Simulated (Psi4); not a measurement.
# triplet TlF at 5 levels

Wanted: a comparison of 5 runs (U-wB97X-V/def2-TZVPPD, UDSD-PBEP86/def2-TZVPPD, UHSE06/def2-TZVPPD, UTPSSh/def2-TZVPPD, UMP3/def2-TZVPPD) of triplet TlF. 

The results are computed with Psi4 1.11.

**Experimental background.**

The equilibrium bond length of the X ¹Σ⁺ ground state is 2.0844 Å, obtained from the spectroscopic Dunham coefficient Y₀₁ taken as an effective rotational constant [5]; a compiled value is 2.084 Å [4]. The compiled rotational constant B_e is 0.22315 cm⁻¹ [4]. In the excited B ³Π₁ state the bond is about 0.010 Å shorter, at 2.0740 ± 0.0005 Å, a value quoted from earlier work that fitted one potential to levels of both e and f parity [5]. Compiled harmonic wavenumbers for the ground state are 477.3 cm⁻¹ for the ²⁰⁵Tl species [6] and 477 cm⁻¹ [4].

The compiled gas-phase dipole moment is 4.23 ± 0.04 D [2]. For the B ³Π₁ state of ²⁰⁵Tl¹⁹F, a moment of 2.28 ± 0.07 D was inferred from Stark shifts of hyperfine levels, seen by laser-induced fluorescence in a cryogenic buffer-gas beam [1]. Fluorescence excitation of a molecular beam from an oven at 415–460 °C was strongest at 271.7 nm, where a broad-band laser drives many low-rotational Q-branch lines of the X (v=0) to B (v′=0) transition at once [5]. This marks a 0–0 band, not a vertical excitation energy. A compiled absorption wavelength of 224 nm [7] lies much higher in energy and probably belongs to another electronic transition.

Compiled dissociation energies are 441 kJ/mol for D₀ of the ²⁰⁵Tl species [6], 439 kJ/mol [8] and, from an older compilation, 4.4 eV [7], which is lower by roughly 15 kJ/mol. Relative to a static, scalar-relativistic well depth, D₀ is reduced by about 3 kJ/mol of zero-point energy and by roughly 60 kJ/mol through the spin–orbit lowering of the free thallium atom. The compiled standard enthalpy of formation of the gas is −182.4 kJ/mol [3].

Sources

[1] "Measurement of the molecular dipole moment and the hyperfine and $\Lambda$-doublet splittings of the $B^3\Pi_1$ state of thallium fluoride" (2020, arXiv:2007.16101)
[2] a printed reference work, on gas-phase electric dipole moments of inorganic molecules
[3] a printed reference work, on standard thermodynamic properties of inorganic and organic substances
[4] a printed reference work, on spectroscopic constants of diatomic molecules
[5] "On the Prospects for Laser Cooling of TlF" (2011, arXiv:1110.3748)
[6] a printed reference work, on Group 13 diatomic hydrides and halides
[7] a printed reference work, on molecular absorption spectrometry of diatomic metal halides
[8] a printed reference work, on melting points, boiling points and bond dissociation energies

The runs below aren't set against these values.

## Step 1: The molecule

TlF: 2 atoms, total charge 0, spin state triplet. SMILES of the parent species: `[F][Tl]`. The bond length is the one measured for the parent species. That shape belongs to the parent species and isn't relaxed for this state.

Bond lengths: F1–Tl2 2.084 Å.

## Step 2: A single-point energy at U-wB97X-V/def2-TZVPPD (core potential) (run 1)

Contents of job.json:

```json
{
  "schema_name": "qcschema_input",
  "schema_version": 1,
  "molecule": {
    "schema_name": "qcschema_molecule",
    "schema_version": 2,
    "symbols": ["F", "Tl"],
    "geometry": [0.0, 0.0, 0.0, 0.0, 0.0, 3.93901694],
    "molecular_charge": 0,
    "molecular_multiplicity": 3,
    "fix_symmetry": "c1",
    "fix_com": true,
    "fix_orientation": true
  },
  "driver": "energy",
  "model": {
    "method": "wb97x-v",
    "basis": "def2-TZVPPD"
  },
  "keywords": {
    "reference": "uks",
    "puream": true,
    "e_convergence": 1e-09,
    "d_convergence": 1e-08,
    "scf_type": "pk",
    "dft_radial_points": 99,
    "dft_spherical_points": 590,
    "maxiter": 100
  }
}
```

Launch:

```bash
$ psi4 --qcschema job.json -n 1 --memory 1600MB
```

stdout:

```text
[...]
    !!!  WARNING: ECP capability is in beta. Please check occupations closely.  !!!
[...]
  Running in c1 symmetry.
[...]
  Nuclear repulsion =   47.981514900517283
[...]
  Multiplicity = 3
[...]
  Nalpha       = 16
  Nbeta        = 14
[...]
    Number of basis functions: 96
[...]
   @UKS iter   1:  -272.05621325857061   -1.08205e+00   6.42193e-03 DIIS/ADIIS
[...]
   @UKS iter  14:  -272.22131817831877   -9.03810e-12   7.46638e-09 DIIS
[...]
   @S^2 Observed:                2.013147908E+00
[...]
  @UKS Final Energy:  -272.22131817831877
   => Energetics <=
    Nuclear Repulsion Energy =             47.9815149005172827
    One-Electron Energy =                -536.3850516733964469
    Two-Electron Energy =                 233.5458775690530047
    DFT Exchange-Correlation Energy =     -17.4820571319921356
    Empirical Dispersion Energy =           0.0000000000000000
    VV10 Nonlocal Energy =                  0.1183981574995539
    Total Energy =                       -272.2213181783187679
[...]
 Multipole Moments:
 ------------------------------------------------------------------------------------
     Multipole            Electronic (a.u.)      Nuclear  (a.u.)        Total (a.u.)
 ------------------------------------------------------------------------------------
 L = 1.  Multiply by 2.5417464519 to convert [e a0] to [Debye]
 Dipole X            :          0.0000000            0.0000000            0.0000000
 Dipole Y            :          0.0000002            0.0000000            0.0000002
 Dipole Z            :        -81.7532624           82.7193557            0.9660933
 Magnitude           :                                                    0.9660933
[...]
```

The result, in JSON:

```text
{
 "driver": "energy",
 "model": {
  "method": "wb97x-v",
  "basis": "def2-TZVPPD"
 },
 "success": true,
 "return_result": -272.22131817831877,
 "properties": {
  "calcinfo_nbasis": 96,
  "calcinfo_nmo": 96,
  "calcinfo_nalpha": 16,
  "calcinfo_nbeta": 14,
  "calcinfo_natom": 2,
  "nuclear_repulsion_energy": 47.98151490051728,
  "return_energy": -272.22131817831877,
  "scf_one_electron_energy": -536.3850516733964,
  "scf_two_electron_energy": 233.545877569053,
  "scf_vv10_energy": 0.11839815749955392,
  "scf_xc_energy": -17.482057131992136,
  "scf_dipole_moment": [9.005419515035794e-09, 1.9561268594706499e-07, 0.9660933338130206],
  "scf_total_energy": -272.22131817831877,
  "scf_iterations": 14
 }
}
```

It took 25 s on 1 thread of Intel Xeon Platinum 8375C at 2.90GHz (Ice Lake), shared host; peak memory 0.73 GiB.

## Step 3: A single-point energy at UDSD-PBEP86/def2-TZVPPD (core potential, density fitting for correlation) (run 2)

Contents of ftl_ase.py:

```python
import numpy as np
from ase.calculators.psi4 import Psi4
from ase import Atoms

atoms = Atoms(['F', 'Tl'], positions=[
    [0.000000, 0.000000, 0.000000],
    [0.000000, 0.000000, 2.084438],
])
calc = Psi4(atoms=atoms, method='dsd-pbep86', basis='def2-TZVPPD', memory='1600MB', num_threads=1, charge=0, multiplicity=3, label='calc', reference='uks')
calc.psi4.set_options({'puream': True, 'e_convergence': 1e-09, 'd_convergence': 1e-08, 'scf_type': 'pk', 'dft_radial_points': 99, 'dft_spherical_points': 590, 'num_frozen_docc': 5, 'maxiter': 100})
atoms.calc = calc

print(f'energy: {atoms.get_potential_energy():.6f} eV')
```

Launch:

```bash
$ python ftl_ase.py
```

calc.dat:

```text
[...]
    !!!  WARNING: ECP capability is in beta. Please check occupations closely.  !!!
[...]
  Running in c1 symmetry.
[...]
  Nuclear repulsion =   47.981514833557057
[...]
  Multiplicity = 3
[...]
  Nalpha       = 16
  Nbeta        = 14
[...]
    Number of basis functions: 96
[...]
   @UKS iter   1:  -271.35487890934513   -1.09956e+00   5.85629e-03 DIIS/ADIIS
[...]
   @UKS iter  15:  -271.49629207721244   -5.34328e-12   7.32688e-09 DIIS
[...]
   @S^2 Observed:                2.035481293E+00
[...]
  @UKS Final Energy:  -271.49629207721244
   => Energetics <=
    Nuclear Repulsion Energy =             47.9815148335570569
    One-Electron Energy =                -536.4214521311267845
    Two-Electron Energy =                 224.2656924031302026
    DFT Exchange-Correlation Energy =      -7.3220471827728852
    Empirical Dispersion Energy =           0.0000000000000000
    VV10 Nonlocal Energy =                  0.0000000000000000
    Total Energy =                       -271.4962920772124448
[...]
 Multipole Moments:
 ------------------------------------------------------------------------------------
     Multipole            Electronic (a.u.)      Nuclear  (a.u.)        Total (a.u.)
 ------------------------------------------------------------------------------------
 L = 1.  Multiply by 2.5417464519 to convert [e a0] to [Debye]
 Dipole X            :          0.0000002            0.0000000            0.0000002
 Dipole Y            :         -0.0000002            0.0000000           -0.0000002
 Dipole Z            :         26.3541277          -25.4273878            0.9267399
 Magnitude           :                                                    0.9267399
[...]
```

On the terminal:

```text
energy: -7395.861064 eV
```

Wall time 13 s (1 thread of Intel Xeon Platinum 8375C at 2.90GHz (Ice Lake), shared host); peak memory 0.67 GiB.

## Step 4: A single-point energy at UHSE06/def2-TZVPPD (core potential) (run 3)

Contents of ftl.py:

```python
import psi4

psi4.set_memory(1600000000)
psi4.set_num_threads(1)
psi4.set_output_file('ftl.out', False)

m = psi4.geometry("""
0 3
F
Tl 1 2.084438
symmetry c1
""")

psi4.set_options({
    'basis': 'def2-TZVPPD',
    'reference': 'uks',
    'puream': True,
    'e_convergence': 1e-09,
    'd_convergence': 1e-08,
    'scf_type': 'pk',
    'dft_radial_points': 99,
    'dft_spherical_points': 590,
    'maxiter': 100,
})

energy_value, wavefunction = psi4.energy("hse06", return_wfn=True)
psi4.oeprop(wavefunction, "MAYER_INDICES", "MULLIKEN_CHARGES", "WIBERG_LOWDIN_INDICES")
print('E =', round(energy_value, 9))
for k, v in sorted(psi4.core.scalar_variables().items()):
    print(f'{k:45s} {v:18.10f}')
```

Launch:

```bash
$ python ftl.py
```

ftl.out:

```text
[...]
    !!!  WARNING: ECP capability is in beta. Please check occupations closely.  !!!
[...]
  Running in c1 symmetry.
[...]
  Nuclear repulsion =   47.981514833557071
[...]
  Multiplicity = 3
[...]
  Nalpha       = 16
  Nbeta        = 14
[...]
    Number of basis functions: 96
[...]
   @UKS iter   1:  -272.06189123043953   -8.51897e-01   5.93323e-03 ADIIS/DIIS
[...]
   @UKS iter  13:  -272.20469759747544   -1.08230e-10   5.00344e-09 DIIS
[...]
   @S^2 Observed:                2.009790535E+00
[...]
  @UKS Final Energy:  -272.20469759747544
   => Energetics <=
    Nuclear Repulsion Energy =             47.9815148335570711
    One-Electron Energy =                -536.3606361885121032
    Two-Electron Energy =                 235.9300698174388629
    DFT Exchange-Correlation Energy =     -19.7556460599592967
    Empirical Dispersion Energy =           0.0000000000000000
    VV10 Nonlocal Energy =                  0.0000000000000000
    Total Energy =                       -272.2046975974754446
[...]
 Multipole Moments:
 ------------------------------------------------------------------------------------
     Multipole            Electronic (a.u.)      Nuclear  (a.u.)        Total (a.u.)
 ------------------------------------------------------------------------------------
 L = 1.  Multiply by 2.5417464519 to convert [e a0] to [Debye]
 Dipole X            :         -0.0000002            0.0000000           -0.0000002
 Dipole Y            :         -0.0000004            0.0000000           -0.0000004
 Dipole Z            :         26.2728937          -25.4273878            0.8455059
 Magnitude           :                                                    0.8455059
[...]
```

Standard output:

```text
E = -272.204697597
CURRENT ENERGY                                   -272.2046975975
CURRENT REFERENCE ENERGY                         -272.2046975975
DD SOLVATION ENERGY                                 0.0000000000
DFT FUNCTIONAL TOTAL ENERGY                      -272.2046975975
DFT TOTAL ENERGY                                 -272.2046975975
DFT VV10 ENERGY                                     0.0000000000
DFT XC ENERGY                                     -19.7556460600
GRID ELECTRONS ALPHA                               16.0000009145
GRID ELECTRONS BETA                                14.0000010069
GRID ELECTRONS TOTAL                               30.0000019214
NUCLEAR REPULSION ENERGY                           47.9815148336
ONE-ELECTRON ENERGY                              -536.3606361885
PCM POLARIZATION ENERGY                             0.0000000000
PE ENERGY                                           0.0000000000
SCF ITERATION ENERGY                             -272.2046975975
SCF ITERATIONS                                     13.0000000000
SCF TOTAL ENERGY                                 -272.2046975975
TWO-ELECTRON ENERGY                               235.9300698174
XC GRID RADIAL POINTS                              99.0000000000
XC GRID SPHERICAL POINTS                          590.0000000000
XC GRID TOTAL POINTS                           111420.0000000000
```

It took 21 s on 1 thread of Intel Xeon Platinum 8375C at 2.90GHz (Ice Lake), shared host; peak memory 0.73 GiB.

Run 4 isn't shown in full; the table further down has it.

## Step 5: A single-point energy at UMP3/def2-TZVPPD (core potential) (run 5)

Contents of calc.py:

```python
import psi4

psi4.set_memory('1600 MB')
psi4.set_num_threads(1)
psi4.set_output_file('ftl.out', False)

geom = psi4.geometry("""
0 3
F
Tl 1 2.084438
symmetry c1
""")

options = {'reference': 'uhf', 'puream': True, 'e_convergence': 1e-09, 'd_convergence': 1e-08, 'scf_type': 'pk', 'num_frozen_docc': 5, 'maxiter': 100, 'mp_type': 'conv'}
psi4.set_options(options)

E, wfn = psi4.energy("mp3/def2-TZVPPD", molecule=geom, return_wfn=True)
print('E =', round(E, 9))
for k, v in sorted(psi4.core.scalar_variables().items()):
    print(f'{k:45s} {v:18.10f}')
```

Launch:

```bash
$ python calc.py
```

ftl.out:

```text
[...]
  Running in c1 symmetry.
[...]
  Nuclear repulsion =   47.981514833557071
[...]
  Multiplicity = 3
[...]
  Nalpha       = 16
  Nbeta        = 14
[...]
    Number of basis functions: 96
[...]
   @UHF iter   1:  -270.78382301374597   -1.23543e+00   5.46148e-03 DIIS/ADIIS
[...]
   @UHF iter  17:  -270.90537376507575   -6.87805e-12   8.77788e-09 DIIS
[...]
   @S^2 Observed:                2.054550744E+00
[...]
  @UHF Final Energy:  -270.90537376507575
   => Energetics <=
    Nuclear Repulsion Energy =             47.9815148335570711
    One-Electron Energy =                -536.4379937195485581
    Two-Electron Energy =                 217.5511051209157642
    Total Energy =                       -270.9053737650757512
  UHF NO Occupations:
  HONO-2 :   14  A 1.9753057
  HONO-1 :   15  A 1.0000000
[...]
 Multipole Moments:
 ------------------------------------------------------------------------------------
     Multipole            Electronic (a.u.)      Nuclear  (a.u.)        Total (a.u.)
 ------------------------------------------------------------------------------------
 L = 1.  Multiply by 2.5417464519 to convert [e a0] to [Debye]
 Dipole X            :          0.0000002            0.0000000            0.0000002
 Dipole Y            :         -0.0000009            0.0000000           -0.0000009
 Dipole Z            :         26.4513648          -25.4273878            1.0239770
 Magnitude           :                                                    1.0239770
[...]
	SCS-MP2 Total Energy (a.u.)        :  -271.43820844416626
	SOS-MP2 Total Energy (a.u.)        :  -271.41415320677680
[...]
	SOS-PI-MP2 Total Energy (a.u.)     :  -271.45329008690766
[...]
	MP2 Total Energy (a.u.)            :  -271.48631891894519
[...]
	SCS-MP3 Total Energy (a.u.)        :  -271.43116292224374
[...]
	MP3 Total Energy (a.u.)            :  -271.45813683125505
[...]
```

Wall time 20 s (1 thread of Intel Xeon Platinum 8375C at 2.90GHz (Ice Lake), shared host); peak memory 0.93 GiB.

## Step 6: All runs side by side

```csv
run,level,frozen core orbitals,fitting correlation,energy (Eh),dipole moment (D),HOMO energy (eV),LUMO energy (eV),wall time
1,U-wB97X-V/def2-TZVPPD (core potential),0,–,-272.221318,2.46,-5.75,-4.43,25 s
2,"UDSD-PBEP86/def2-TZVPPD (core potential, density fitting for correlation)",5,density fitting,-271.792883,–,-5.24,-3.88,13 s
3,UHSE06/def2-TZVPPD (core potential),0,–,-272.204698,2.15,-3.50,–,21 s
4,UTPSSh/def2-TZVPPD (core potential),0,–,-272.237588,2.08,-3.40,–,30 s
5,UMP3/def2-TZVPPD (core potential),5,none,-271.458137,–,-6.00,-2.14,20 s
```

## Step 7: Outcome

| quantity | value |
| --- | --- |
| run 5: total energy | -271.45814 Eh |
| run 5: HOMO energy (Hartree–Fock orbitals) (highest over α and β) | -6.00 eV |
| run 5: LUMO energy (Hartree–Fock orbitals) (lowest over α and β) | -2.14 eV |
| run 5: correlation energy (5 core orbitals frozen) | -552.8 mEh |
| run 5: ⟨S²⟩ of the reference determinant | 2.055 |

What this shows: Over runs 1, 3, 4 the dipole moment (its size) runs from 2.08 D (UTPSSh/def2-TZVPPD) to 2.46 D (U-wB97X-V/def2-TZVPPD). Totals of different functionals can't be ranked against each other. All runs together took 1.8 min, the longest 30 s.

Huber and Herzberg's tables give the ground state of this molecule as 1Σ+; the runs here treat another spin state.
